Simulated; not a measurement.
**Y (hcp): from the first guess to the electronic structure**

Task: find the zero-pressure cell of Y (hcp) and describe its electrons. The run doesn't test whether this is the element's stable form.

Program: an electronic-structure code. Level of theory: DFT PBE, scalar-relativistic, plane waves, PAW. These are calculated values, not measurements.

## 1. The structure to begin with

The structure is hexagonal, space group P6_3/mmc (No. 194). The conventional cell has a = 3.650 Å, b = 3.650 Å, c = 5.734 Å, α = 90.00°, β = 90.00°, γ = 120.00°. Y (site symmetry -6m2) is surrounded by 12 Y at 3.56 to 3.65 Å.

Structure file:

```
CELL_PARAMETERS angstrom
3.65000 0.00000 0.00000
-1.82500 3.16099 0.00000
0.00000 0.00000 5.73415
ATOMIC_POSITIONS crystal
Y 0.33333 0.66667 0.75000
Y 0.66667 0.33333 0.25000
```

## 2. Full relaxation

The input, input.yaml:

```yaml
crystal:
  lattice:
    - [3.65, 0.0, 0.0]
    - [-1.825, 3.1609927238, 0.0]
    - [0.0, 0.0, 5.73415]
  atoms:
    - { symbol: "Y", position: [0.3333333333, 0.6666666667, 0.75] }
    - { symbol: "Y", position: [0.6666666667, 0.3333333333, 0.25] }
basis:
  ecutwfc: 420
  ecutrho_ratio: 4
kpoints:
  mp_grid: { grid: [14, 14, 8] }
hamiltonian:
  xc: pbe
scf:
  occupations: { method: gaussian, width: 0.05 }
output:
  forces: true
  stress: true
  eigenvalues: true
relax:
  f_tol: 0.01
  max_steps: 60
  cell: { stress_tol: 0.04 }
```

The runs that follow: The electronic structure.

Before running it: what results should come out? Wanted: space group; conventional cell; volume; pressure; gap; states at the Fermi level.

As calculated:

```
                 quantity                                                                       value
              space group                                                          P6_3/mmc (No. 194)
        conventional cell  a = 3.657 Å, b = 3.657 Å, c = 5.670 Å, α = 90.00°, β = 90.00°, γ = 120.00°
                   volume                                                              32.841 Å³/atom
                 pressure                                                                   -0.01 GPa
                      gap                                                                none (metal)
states at the Fermi level     about 3.1 (mean within 0.5 eV; 3.9 at the level itself) per eV per cell
```

In words: From the first run shown, the volume went from 33.08 to 32.84 Å³/atom (-0.7 %) in one relaxation, where the pressure is zero within 0.01 GPa. Bands cross the Fermi level, so it is a metal at this level; the largest share of the states at the Fermi level is Y 4d (93 % of the projected weight). Measured lattice constant a of Y: 3.65 Å (a printed reference work, data compilation). This calculation gives 3.657 Å (+0.2 %). The calculation is for 0 K without zero-point motion. Measured lattice constant c of Y: 5.73 Å (a printed reference work, data compilation). This calculation gives 5.670 Å (-1.1 %).

**Sources of the measured values.**

The stable form of yttrium under ordinary conditions is the hcp α phase. Its hexagonal cell is given in a reference work as a = 3.65 Å and c = 5.73 Å [3]. A measurement on yttrium foil by EXAFS at the Y K-edge gives a first-shell Y–Y distance of 3.61 ± 0.01 Å, fitted as one shell of 12 neighbours [7]. In the hcp cell these are six neighbours at the distance a and six slightly closer ones, so the fitted distance is an average over the two sets and agrees with the cell.

The energy needed to separate the crystal into atoms comes from reference works. One gives 100.49 kcal/mol at 0 K and 100.7 kcal/mol at 298.15 K [2]; the difference of about 0.2 kcal/mol reflects the larger heat content of the gas. The formation enthalpy of the atomic gas is also given as 421.3 kJ/mol [1], which matches the room-temperature value. Cohesive energies are listed as 4.37 eV/atom at 0 K, relative to neutral ground-state atoms [5], and as 100.8 kcal/mol [6]; these are the same value in different units. A static calculation leaves out the zero-point motion of the crystal, and its cohesive energy should therefore be compared with the 0 K value raised by roughly 0.02 eV/atom.

The standard entropy at 298 K is 44.4 J/(mol K) [4]. The transition from the α phase to the bcc β phase, which takes place on heating shortly below the melting point, has a compiled enthalpy of 4.99 kJ/mol [4], also given as 5.0 kJ/mol [11].

The compiled densities are 4.47 g/cm³ [10], 4.457 g/cm³ [8] and 4.478 g/cm³ [9]. The first is the usual value and agrees with the cell above; the other two are slightly off, one low and one high.

Sources

[1] a printed reference work, on standard thermodynamic data of minerals and elements
[2] a printed reference work, on thermochemical properties of yttrium and zinc compounds
[3] a printed reference work, on periodic table of element crystal structure data
[4] a printed reference work, on thermodynamic properties of rare-earth metals
[5] a printed reference work, on covalent crystals and cohesive energies of elements
[6] a printed reference work, on crystal bonding, cohesive energies and elasticity of elements
[7] "Local Environment of Sc and Y Dopant Ions in Aluminum Nitride Thin Films" (2024, doi:10.1021/acsaelm.3c01390)
[8] a printed reference work, on nodularising agents and rare earths for cast iron
[9] a printed reference work, on physical and magnetic constants of rare-earth metals
[10] a printed reference work, on physical constants of elements and simple compounds
[11] a printed reference work, on enthalpies of polymorphic transitions in elements and compounds

A printed reference work, data compilation reports, for a bulk crystal of Y: lattice constant a 3.65 Å; lattice constant c 5.73 Å.

Wall-clock times with 2 atoms in the input: PBE cell relaxation, 12 s; PBE single point, 19 s. They ran on 2 threads (processor not recorded). This isn't a like-for-like benchmark. The program was a development build.
